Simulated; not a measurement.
**NClO2: a ladder of functionals and wavefunction methods**

How much do the methods differ for NClO2? The plan is to run it at one geometry with functionals of several rungs and with coupled cluster. The yardstick is the atomisation energy at the CCSD(T) limit.

Program: an electronic-structure code, Gaussian basis. Level of theory: functionals in def2-TZVPP, the program's frozen cores in correlated methods. These are calculated values, not measurements.

The runs, in order: LDA (SPW92), PBE-D4, revPBE-D4, BLYP-D4, r2SCAN-D4, B97M-V, PBE0-D4, B3LYP-D4, r2SCANh-D4, r2SCAN0-D4, HSE06-D4, BHLYP-D4, CAM-B3LYP-D4, LC-ωPBE, ωB97X-V, ωB97M-V, B2PLYP, PBE-QIDH; CCSD(T)/def2-SVP; CCSD(T)/def2-TZVPP; CCSD(T)/def2-QZVPP; extrapolation to the limit; RPA on PBE.

**Experimental background.**

The species is the free planar molecule with chlorine bound to nitrogen, not its isomer chlorine nitrite, ClONO. All values below are compiled in reference works.

The standard gas-phase enthalpy of formation from the elements is given as 12.6 kJ/mol [1], and evaluated data give 12.5 kJ/mol at 298 K [2]. At 0 K the listed values are 18.0 kJ/mol [2] and 4.20 ± 0.4 kcal/mol [3]; the second is about 18 kJ/mol, so the two agree within the stated uncertainty. The 0 K values are the simpler target for a calculation, but they include zero-point energy, which raises the formation enthalpy by roughly 13 kJ/mol over a purely electronic reaction energy. That correction is nearly as large as the quantity itself and cannot be omitted.

The total dipole moment is 0.53 ± 0.02 D, from gas-phase measurement [4]. It is small, and tests the magnitude of the calculated moment but not its direction.

The first ionisation energy is 11.84 eV, marked as less certain [5], and serves only as a coarse check.

The compiled geometry has N–O 1.24 ± 0.01 Å, N–Cl 1.79 ± 0.02 Å and an O–N–O angle of 126 ± 2° [6]. These are old values; the usual modern ones are about 1.20 Å, 1.84 Å and 131°. The differences exceed the stated uncertainties, so the older geometry is unsuitable for judging a calculated structure.

Sources

[1] a printed reference work, on thermochemical data of elements and inorganic compounds
[2] a printed reference work, on atmospheric reaction rates and gas-phase formation enthalpies
[3] a printed reference work, on enthalpies of formation of small gas molecules
[4] a printed reference work, on gas-phase electric dipole moments of inorganic molecules
[5] a printed reference work, on gas-phase ionization energies and ion thermochemistry of chlorine compounds
[6] a printed reference work, on bond lengths and angles of inorganic molecules

This is context; the session makes no direct comparison.

## Step 1: Structure used throughout

An earlier PBE0-D4 in a triple-zeta def2 set relaxation fixed the geometry.

SMILES `O=[N+]([O-])Cl`, 4 atoms, charge 0, spin multiplicity 1.

Atoms are counted from 1 here; the program's logs count them from 0.

Bond lengths: O1–N2 1.180 Å, N2–O3 1.180 Å, N2–Cl4 1.847 Å. Angles: O1–N2–O3 132.2°, O1–N2–Cl4 113.9°, O3–N2–Cl4 113.9°.

## Step 2: LDA

This LDA is Slater exchange with PW92 correlation.

File in.yaml:

```yaml
crystal:
  periodic: [false, false, false]
  atoms:
    - {symbol: O, position_ang: [-0.323098, -0.902863, -0.857348]}
    - {symbol: N, position_ang: [-0.179378, 0.015987, -0.131439]}
    - {symbol: O, position_ang: [-0.804348, 1.003316, 0.031267]}
    - {symbol: Cl, position_ang: [1.306824, -0.116439, 0.957531]}
basis:
  gaussian: {orbitals: def2-TZVPP}
hamiltonian: {xc: lda}
output: {orbitals: {seedname: orbitals}}
```

Run with:

```bash
> dft run in.yaml --threads 2 --pin off --events-out ev --progress --plain --max-ram 32768MiB --backend cpu
```

Standard output:

```text
Functional definition: SPW92
  name "SPW92"
  cite "Dirac, Proc. Camb. Phil. Soc. 26, 376 (1930) doi:10.1017/S0305004100016108"
  cite "Slater, Phys. Rev. 81, 385 (1951) doi:10.1103/PhysRev.81.385"
  cite "Perdew & Wang, Phys. Rev. B 45, 13244 (1992) doi:10.1103/PhysRevB.45.13244"
  exchange = slater_x
  correlation = pw_c
751 factors; their error is unknown
mean field evaluation 1: about -18021.0521 eV, gradient 5.5e1 eV
mean field evaluation 2: about -17989.0558 eV, gradient 1.4e2 eV
mean field evaluation 4: about -18025.7130 eV, gradient 4.1e0 eV
mean field evaluation 8: about -18025.7414 eV, gradient 3.1e-2 eV
mean field evaluation 16: about -18025.7293 eV, gradient 4.3e-5 eV
mean field -18025.72930663 eV, -662.4333337404 hartree, gradient 4.3e-5 eV, S^2 0.000000; 0 other end points of the search recorded, 0 dependent functions left out
reference -18025.72932957 eV, -662.4333345835 hartree; 20, 20 occupied and 115, 115 virtual orbitals, 751 factors
Total energy: -18025.72932957 eV, -662.4333345835 hartree
```

It took 0.66 s on 2 threads of AMD EPYC 7R13, shared host.

With the free atoms at this level, -18009.044 eV in sum, the atomisation energy is 1609.9 kJ/mol. HOMO -7.94 eV, LUMO -4.00 eV.

## Step 3: PBE-D4 (GGA)

in.yaml: that of step 2 with these lines changed.

```diff
@@ -9,3 +9,3 @@
   gaussian: {orbitals: def2-TZVPP}
-hamiltonian: {xc: lda}
-output: {orbitals: {seedname: orbitals}}
+hamiltonian: {xc: pbe, dispersion: d4}
+output: {forces: true, orbitals: {seedname: orbitals}}
```

The command is unchanged.

Standard output (excerpt; [...] marks lines left out):

```text
Functional definition: PBE
  name "PBE"
  cite "Perdew, Burke & Ernzerhof, Phys. Rev. Lett. 77, 3865 (1996) doi:10.1103/PhysRevLett.77.3865"
  parent pbe
[...]
751 factors; their error is unknown
[...]
mean field -18095.81258045 eV, -665.0088465494 hartree, gradient 1.3e-5 eV, S^2 0.000000; 0 other end points of the search recorded, 0 dependent functions left out
[...]
reference -18095.81260484 eV, -665.0088474457 hartree; 20, 20 occupied and 115, 115 virtual orbitals, 751 factors
Total energy: -18095.88249313 eV, -665.0114157928 hartree
Atom 0 at    -0.323098    -0.902863    -0.857348 Å, force    -0.160515    -1.290661    -0.987011 eV/Å
Atom 1 at    -0.179378     0.015987    -0.131439 Å, force     0.250582    -0.022420     0.183802 eV/Å
Atom 2 at    -0.804348     1.003316     0.031267 Å, force    -0.834626     1.379402     0.257705 eV/Å
Atom 3 at     1.306824    -0.116439     0.957531 Å, force     0.744559    -0.066321     0.545504 eV/Å
Dipole moment:     0.030642    -0.002729     0.022449 e Å
```

Run time: 1.2 s. Hardware: 2 threads of AMD EPYC 7R13, shared host.

With the free atoms at this level, -18082.236 eV in sum, the atomisation energy is 1316.7 kJ/mol. HOMO -7.76 eV, LUMO -3.72 eV.

## Step 4: revPBE-D4 (GGA)

in.yaml: that of step 3 with these lines changed.

```diff
@@ -9,3 +9,3 @@
   gaussian: {orbitals: def2-TZVPP}
-hamiltonian: {xc: pbe, dispersion: d4}
-output: {forces: true, orbitals: {seedname: orbitals}}
+hamiltonian: {xc: {name: revPBE}, dispersion: d4}
+output: {orbitals: {seedname: orbitals}}
```

The command is unchanged.

Standard output:

```text
Functional definition: revPBE
  name "revPBE"
  cite "Zhang & Yang, Phys. Rev. Lett. 80, 890 (1998) doi:10.1103/PhysRevLett.80.890"
  cite "Perdew, Burke & Ernzerhof, Phys. Rev. Lett. 77, 3865 (1996) doi:10.1103/PhysRevLett.77.3865"
  parameter kappa = 1.245
  parameter beta = 0.06672455060314922
  exchange = pbe_x(kappa = kappa, mu = beta*pi^2/3)
  correlation = pbe_c(beta = beta)
751 factors; their error is unknown
mean field evaluation 1: about -18097.9746 eV, gradient 5.4e1 eV
mean field evaluation 2: about -18067.2005 eV, gradient 1.4e2 eV
mean field evaluation 4: about -18102.5954 eV, gradient 3.8e0 eV
mean field evaluation 8: about -18102.6190 eV, gradient 1.3e-1 eV
mean field evaluation 16: about -18102.6070 eV, gradient 1.9e-4 eV
mean field -18102.60703741 eV, -665.2585382370 hartree, gradient 3.8e-5 eV, S^2 0.000000; 0 other end points of the search recorded, 0 dependent functions left out
reference -18102.60706765 eV, -665.2585393484 hartree; 20, 20 occupied and 115, 115 virtual orbitals, 751 factors
Total energy: -18102.86049781 eV, -665.2678527351 hartree
```

It took 1.1 s on 2 threads of AMD EPYC 7R13, shared host.

With the free atoms at this level, -18090.029 eV in sum, the atomisation energy is 1238.1 kJ/mol. HOMO -7.69 eV, LUMO -3.62 eV.

## Step 5: BLYP-D4 (GGA)

in.yaml: that of step 4 with these lines changed.

```diff
@@ -9,3 +9,3 @@
   gaussian: {orbitals: def2-TZVPP}
-hamiltonian: {xc: {name: revPBE}, dispersion: d4}
+hamiltonian: {xc: {name: BLYP}, dispersion: d4}
 output: {orbitals: {seedname: orbitals}}
```

Launched as before.

Standard output:

```text
Functional definition: BLYP
  name "BLYP"
  cite "Becke, Phys. Rev. A 38, 3098 (1988) doi:10.1103/PhysRevA.38.3098"
  cite "Lee, Yang & Parr, Phys. Rev. B 37, 785 (1988) doi:10.1103/PhysRevB.37.785"
  parameter beta = 0.0042
  parameter a = 0.04918
  parameter b = 0.132
  parameter c = 0.2533
  parameter d = 0.349
  exchange = b88_x(beta = beta)
  correlation = lyp_c(a = a, b = b, c = c, d = d)
751 factors; their error is unknown
mean field evaluation 1: about -18100.3094 eV, gradient 5.9e1 eV
mean field evaluation 2: about -18064.6706 eV, gradient 1.5e2 eV
mean field evaluation 4: about -18105.6960 eV, gradient 4.6e0 eV
mean field evaluation 8: about -18105.7317 eV, gradient 2.7e-2 eV
mean field evaluation 16: about -18105.7176 eV, gradient 3.6e-5 eV
mean field -18105.71762989 eV, -665.3728504021 hartree, gradient 3.6e-5 eV, S^2 0.000000; 0 other end points of the search recorded, 0 dependent functions left out
reference -18105.71789910 eV, -665.3728602957 hartree; 20, 20 occupied and 115, 115 virtual orbitals, 751 factors
Total energy: -18105.88098206 eV, -665.3788534839 hartree
```

Run time: 1.1 s. Hardware: 2 threads of AMD EPYC 7R13, shared host.

With the free atoms at this level, -18093.124 eV in sum, the atomisation energy is 1230.9 kJ/mol. HOMO -7.65 eV, LUMO -3.67 eV.

## Step 6: r2SCAN-D4 (meta-GGA)

in.yaml: that of step 5 with these lines changed.

```diff
@@ -9,3 +9,3 @@
   gaussian: {orbitals: def2-TZVPP}
-hamiltonian: {xc: {name: BLYP}, dispersion: d4}
-output: {orbitals: {seedname: orbitals}}
+hamiltonian: {xc: r2scan, dispersion: d4}
+output: {forces: true, orbitals: {seedname: orbitals}}
```

Launched as before.

Standard output (excerpt; [...] marks lines left out):

```text
Functional definition: r2SCAN
  name "r2SCAN"
  cite "Furness, Kaplan, Ning, Perdew & Sun, J. Phys. Chem. Lett. 11, 8208 (2020) doi:10.1021/acs.jpclett.0c02405"
  cite "Furness, Kaplan, Ning, Perdew & Sun, J. Phys. Chem. Lett. 11, 9248 (2020) doi:10.1021/acs.jpclett.0c03077"
  parent r2scan
[...]
751 factors; their error is unknown
[...]
mean field -18102.60703282 eV, -665.2585380684 hartree, gradient 1.8e-5 eV, S^2 0.000000; 0 other end points of the search recorded, 0 dependent functions left out
[...]
reference -18102.60703841 eV, -665.2585382739 hartree; 20, 20 occupied and 115, 115 virtual orbitals, 751 factors
Total energy: -18102.62272142 eV, -665.2591146136 hartree
Atom 0 at    -0.323098    -0.902863    -0.857348 Å, force    -0.060950    -0.585516    -0.438433 eV/Å
Atom 1 at    -0.179378     0.015987    -0.131439 Å, force    -0.088298     0.007763    -0.064473 eV/Å
Atom 2 at    -0.804348     1.003316     0.031267 Å, force    -0.366231     0.623661     0.125255 eV/Å
Atom 3 at     1.306824    -0.116439     0.957531 Å, force     0.515479    -0.045909     0.377651 eV/Å
Dipole moment:     0.033806    -0.003011     0.024767 e Å
```

Wall time 2.2 s (2 threads of AMD EPYC 7R13, shared host).

Atomisation energy: 1165.6 kJ/mol (free atoms -18090.543 eV, run apart). HOMO -8.17 eV, LUMO -3.69 eV.

## Step 7: B97M-V (meta-GGA)

in.yaml: that of step 6 with these lines changed.

```diff
@@ -9,3 +9,3 @@
   gaussian: {orbitals: def2-TZVPP}
-hamiltonian: {xc: r2scan, dispersion: d4}
-output: {forces: true, orbitals: {seedname: orbitals}}
+hamiltonian: {xc: {name: B97M-V}}
+output: {orbitals: {seedname: orbitals}}
```

Launched as before.

Standard output (excerpt; [...] marks lines left out):

```text
Functional definition: B97M-V
  name "B97M-V"
  cite "Mardirossian & Head-Gordon, J. Chem. Phys. 142, 074111 (2015) doi:10.1063/1.4907719"
  cite "Becke, J. Chem. Phys. 107, 8554 (1997) doi:10.1063/1.475007"
  cite "Vydrov & Van Voorhis, J. Chem. Phys. 133, 244103 (2010) doi:10.1063/1.3521275"
  # Of w^i u^j: cxij and so on, Table III.
[...]
  gx(w, u) = cx00 + cx01*u + cx02*u^2 + (cx10 + cx11*u)*w
  gss(w, u) = css00 + css02*u^2 + css10*w + (css32*w^3 + css42*w^4)*u^2
  gos(w, u) = cos00 + cos01*u + cos03*u^3 + cos10*w + cos32*w^3*u^2
[...]
      + integral(e_c_pw_mod_opposite_spin*gos(b97_w_opposite, b97_u_opposite)) + vv10(b, c)
751 factors; their error is unknown
[...]
mean field -18101.08906548 eV, -665.2027537977 hartree, gradient 4.6e-5 eV, S^2 0.000000; 0 other end points of the search recorded, 0 dependent functions left out
reference -18101.08909692 eV, -665.2027549529 hartree; 20, 20 occupied and 115, 115 virtual orbitals, 751 factors
Total energy: -18101.08909692 eV, -665.2027549529 hartree
```

Wall time 2.7 s (2 threads of AMD EPYC 7R13, shared host).

Atomisation energy: 1140.7 kJ/mol (free atoms -18089.266 eV, run apart). HOMO -8.29 eV, LUMO -3.60 eV.

## Step 8: PBE0-D4 (hybrid)

in.yaml: that of step 7 with these lines changed.

```diff
@@ -9,3 +9,3 @@
   gaussian: {orbitals: def2-TZVPP}
-hamiltonian: {xc: {name: B97M-V}}
+hamiltonian: {xc: pbe0, dispersion: d4}
 output: {orbitals: {seedname: orbitals}}
```

Its log isn't repeated here (it stands with the study of this molecule's fields); it ends on a total energy of -18095.912404 eV.

With the free atoms at this level, -18084.101 eV in sum, the atomisation energy is 1139.6 kJ/mol. HOMO -9.45 eV, LUMO -2.82 eV.

## Step 9: B3LYP-D4 (hybrid)

B3LYP here takes the VWN-RPA correlation.

in.yaml: that of step 8 with these lines changed.

```diff
@@ -9,3 +9,3 @@
   gaussian: {orbitals: def2-TZVPP}
-hamiltonian: {xc: pbe0, dispersion: d4}
-output: {orbitals: {seedname: orbitals}}
+hamiltonian: {xc: {name: B3LYP}, dispersion: d4}
+output: {forces: true, orbitals: {seedname: orbitals}}
```

Launched as before.

Standard output (excerpt; [...] marks lines left out):

```text
Functional definition: B3LYP
  name "B3LYP"
  cite "Stephens, Devlin, Chabalowski & Frisch, J. Phys. Chem. 98, 11623 (1994) doi:10.1021/j100096a001"
  cite "Becke, Phys. Rev. A 38, 3098 (1988) doi:10.1103/PhysRevA.38.3098"
  cite "Lee, Yang & Parr, Phys. Rev. B 37, 785 (1988) doi:10.1103/PhysRevB.37.785"
  cite "Vosko, Wilk & Nusair, Can. J. Phys. 58, 1200 (1980) doi:10.1139/p80-159"
[...]
770 factors; their error is unknown
[...]
mean field -18106.12404512 eV, -665.3877858865 hartree, gradient 4.8e-5 eV, S^2 0.000000; 0 other end points of the search recorded, 0 dependent functions left out
[...]
reference -18106.12424290 eV, -665.3877931546 hartree; 20, 20 occupied and 115, 115 virtual orbitals, 770 factors
Total energy: -18106.23844677 eV, -665.3919900697 hartree
Atom 0 at    -0.323098    -0.902863    -0.857348 Å, force    -0.131493    -0.533814    -0.459865 eV/Å
Atom 1 at    -0.179378     0.015987    -0.131439 Å, force     0.116026    -0.010442     0.085236 eV/Å
Atom 2 at    -0.804348     1.003316     0.031267 Å, force    -0.413313     0.582439     0.060504 eV/Å
Atom 3 at     1.306824    -0.116439     0.957531 Å, force     0.428780    -0.038183     0.314125 eV/Å
Dipole moment:     0.079721    -0.007102     0.058409 e Å
```

Run time: 1.7 s. Hardware: 2 threads of AMD EPYC 7R13, shared host.

Atomisation energy: 1124.9 kJ/mol (free atoms -18094.579 eV, run apart). HOMO -9.17 eV, LUMO -3.13 eV.

## Step 10: r2SCANh-D4 (hybrid)

in.yaml: that of step 9 with these lines changed.

```diff
@@ -9,3 +9,3 @@
   gaussian: {orbitals: def2-TZVPP}
-hamiltonian: {xc: {name: B3LYP}, dispersion: d4}
-output: {forces: true, orbitals: {seedname: orbitals}}
+hamiltonian: {xc: {name: r2SCANh}, dispersion: d4}
+output: {orbitals: {seedname: orbitals}}
```

The command is unchanged.

Standard output (excerpt; [...] marks lines left out):

```text
Functional definition: r2SCANh
  name "r2SCANh"
  cite "Bursch, Neugebauer, Ehlert & Grimme, J. Chem. Phys. 156, 134105 (2022) doi:10.1063/5.0086040"
  cite "Furness, Kaplan, Ning, Perdew & Sun, J. Phys. Chem. Lett. 11, 8208 (2020) doi:10.1021/acs.jpclett.0c02405"
  cite "Furness, Kaplan, Ning, Perdew & Sun, J. Phys. Chem. Lett. 11, 9248 (2020) doi:10.1021/acs.jpclett.0c03077"
  parent r2scan
[...]
751 factors; their error is unknown
[...]
mean field -18101.95019692 eV, -665.2343997942 hartree, gradient 6.6e-5 eV, S^2 0.000000; 0 other end points of the search recorded, 0 dependent functions left out
reference -18101.95020206 eV, -665.2343999832 hartree; 20, 20 occupied and 115, 115 virtual orbitals, 751 factors
Total energy: -18101.96673013 eV, -665.2350073787 hartree
```

It took 2.2 s on 2 threads of AMD EPYC 7R13, shared host.

Atomisation energy: 1107.6 kJ/mol (free atoms -18090.487 eV, run apart). HOMO -8.79 eV, LUMO -3.34 eV.

## Step 11: r2SCAN0-D4 (hybrid)

in.yaml: that of step 10 with these lines changed.

```diff
@@ -9,3 +9,3 @@
   gaussian: {orbitals: def2-TZVPP}
-hamiltonian: {xc: {name: r2SCANh}, dispersion: d4}
+hamiltonian: {xc: {name: r2SCAN0}, dispersion: d4}
 output: {orbitals: {seedname: orbitals}}
```

Launched as before.

Standard output (excerpt; [...] marks lines left out):

```text
Functional definition: r2SCAN0
  name "r2SCAN0"
  cite "Bursch, Neugebauer, Ehlert & Grimme, J. Chem. Phys. 156, 134105 (2022) doi:10.1063/5.0086040"
  cite "Furness, Kaplan, Ning, Perdew & Sun, J. Phys. Chem. Lett. 11, 8208 (2020) doi:10.1021/acs.jpclett.0c02405"
  cite "Furness, Kaplan, Ning, Perdew & Sun, J. Phys. Chem. Lett. 11, 9248 (2020) doi:10.1021/acs.jpclett.0c03077"
  parent r2scan
[...]
782 factors; their error is unknown
[...]
mean field -18101.00561949 eV, -665.1996872140 hartree, gradient 2.9e-5 eV, S^2 0.000000; 0 other end points of the search recorded, 0 dependent functions left out
reference -18101.00562396 eV, -665.1996873782 hartree; 20, 20 occupied and 115, 115 virtual orbitals, 782 factors
Total energy: -18101.02393061 eV, -665.2003601352 hartree
```

It took 2.3 s on 2 threads of AMD EPYC 7R13, shared host.

Atomisation energy: 1023.5 kJ/mol (free atoms -18090.416 eV, run apart). HOMO -9.73 eV, LUMO -2.81 eV.

## Step 12: HSE06-D4 (hybrid)

HSE06 is the plane-wave form, built on full-range PBE exchange.

in.yaml: that of step 11 with these lines changed.

```diff
@@ -9,3 +9,3 @@
   gaussian: {orbitals: def2-TZVPP}
-hamiltonian: {xc: {name: r2SCAN0}, dispersion: d4}
+hamiltonian: {xc: hse06, dispersion: d4}
 output: {orbitals: {seedname: orbitals}}
```

Same command.

Standard output (excerpt; [...] marks lines left out):

```text
Functional definition: HSE06
  name "HSE06"
  cite "Heyd, Scuseria & Ernzerhof, J. Chem. Phys. 118, 8207 (2003) doi:10.1063/1.1564060"
  cite "Krukau, Vydrov, Izmaylov & Scuseria, J. Chem. Phys. 125, 224106 (2006) doi:10.1063/1.2404663"
  cite "Heyd & Scuseria, J. Chem. Phys. 120, 7274 (2004) doi:10.1063/1.1668634"
  cite "Ernzerhof & Perdew, J. Chem. Phys. 109, 3313 (1998) doi:10.1063/1.476928"
  cite "Perdew, Burke & Ernzerhof, Phys. Rev. Lett. 77, 3865 (1996) doi:10.1103/PhysRevLett.77.3865"
  parent pbe
[...]
  # The whole range is PBE's own exchange, as in plane waves. The composition of these papers is wPBEh.
[...]
782 factors; their error is unknown
51 factors; integrals over basis functions are off by at most 5.3e-7 eV
[...]
mean field -18095.42560526 eV, -664.9946254732 hartree, gradient 8.9e-6 eV, S^2 0.000000; 0 other end points of the search recorded, 0 dependent functions left out
reference -18095.42562927 eV, -664.9946263555 hartree; 20, 20 occupied and 115, 115 virtual orbitals, 782 factors
Total energy: -18095.47840325 eV, -664.9965657635 hartree
```

Run time: 1.6 s. Hardware: 2 threads of AMD EPYC 7R13, shared host.

With the free atoms at this level, -18083.626 eV in sum, the atomisation energy is 1143.6 kJ/mol. HOMO -9.04 eV, LUMO -3.21 eV.

## Step 13: BHLYP-D4 (hybrid)

in.yaml: that of step 12 with these lines changed.

```diff
@@ -9,3 +9,3 @@
   gaussian: {orbitals: def2-TZVPP}
-hamiltonian: {xc: hse06, dispersion: d4}
+hamiltonian: {xc: {name: BHLYP}, dispersion: d4}
 output: {orbitals: {seedname: orbitals}}
```

The command is unchanged.

Standard output:

```text
Functional definition: BHLYP
  name "BHLYP"
  cite "Becke, J. Chem. Phys. 98, 1372 (1993) doi:10.1063/1.464304"
  cite "Becke, Phys. Rev. A 38, 3098 (1988) doi:10.1103/PhysRevA.38.3098"
  cite "Lee, Yang & Parr, Phys. Rev. B 37, 785 (1988) doi:10.1103/PhysRevB.37.785"
  parameter a = 0.5
  exchange = (1 - a)*b88_x + a*exact_x
  correlation = lyp_c
867 factors; their error is unknown
mean field evaluation 1: about -18098.1317 eV, gradient 5.1e1 eV
mean field evaluation 2: about -18093.3022 eV, gradient 7.8e1 eV
mean field evaluation 4: about -18102.0940 eV, gradient 1.2e0 eV
mean field evaluation 8: about -18102.0976 eV, gradient 5.2e-2 eV
mean field evaluation 16: about -18102.2308 eV, gradient 8.4e-5 eV
mean field -18102.23080111 eV, -665.2447118079 hartree, gradient 7.6e-5 eV, S^2 0.000000; 0 other end points of the search recorded, 0 dependent functions left out
reference -18102.23093485 eV, -665.2447167229 hartree; 20, 20 occupied and 115, 115 virtual orbitals, 867 factors
Total energy: -18102.31077252 eV, -665.2476507033 hartree
```

It took 1.4 s on 2 threads of AMD EPYC 7R13, shared host.

Atomisation energy: 909.6 kJ/mol (free atoms -18092.884 eV, run apart). HOMO -11.06 eV, LUMO -1.84 eV.

## Step 14: CAM-B3LYP-D4 (range-separated)

in.yaml: that of step 13 with these lines changed.

```diff
@@ -9,3 +9,3 @@
   gaussian: {orbitals: def2-TZVPP}
-hamiltonian: {xc: {name: BHLYP}, dispersion: d4}
+hamiltonian: {xc: {name: CAM-B3LYP}, dispersion: d4}
 output: {orbitals: {seedname: orbitals}}
```

Launched as before.

Standard output (excerpt; [...] marks lines left out):

```text
Functional definition: CAM-B3LYP
  name "CAM-B3LYP"
  cite "Yanai, Tew & Handy, Chem. Phys. Lett. 393, 51 (2004) doi:10.1016/j.cplett.2004.06.011"
  cite "Iikura, Tsuneda, Yanai & Hirao, J. Chem. Phys. 115, 3540 (2001) doi:10.1063/1.1383587"
  cite "Becke, Phys. Rev. A 38, 3098 (1988) doi:10.1103/PhysRevA.38.3098"
  cite "Lee, Yang & Parr, Phys. Rev. B 37, 785 (1988) doi:10.1103/PhysRevB.37.785"
  cite "Vosko, Wilk & Nusair, Can. J. Phys. 58, 1200 (1980) doi:10.1139/p80-159"
[...]
  # Exact exchange under (alpha + beta erf(omega r))/r, Becke's under what is left of 1/r.
[...]
770 factors; their error is unknown
143 factors; integrals over basis functions are off by at most 2.2e-5 eV
[...]
mean field -18104.16194673 eV, -665.3156801007 hartree, gradient 3.7e-5 eV, S^2 0.000000; 0 other end points of the search recorded, 0 dependent functions left out
reference -18104.16204347 eV, -665.3156836558 hartree; 20, 20 occupied and 115, 115 virtual orbitals, 770 factors
Total energy: -18104.21912148 eV, -665.3177812338 hartree
```

Run time: 2.1 s. Hardware: 2 threads of AMD EPYC 7R13, shared host.

Atomisation energy: 1109.2 kJ/mol (free atoms -18092.723 eV, run apart). HOMO -10.94 eV, LUMO -1.74 eV.

[end of part 1 of 2]
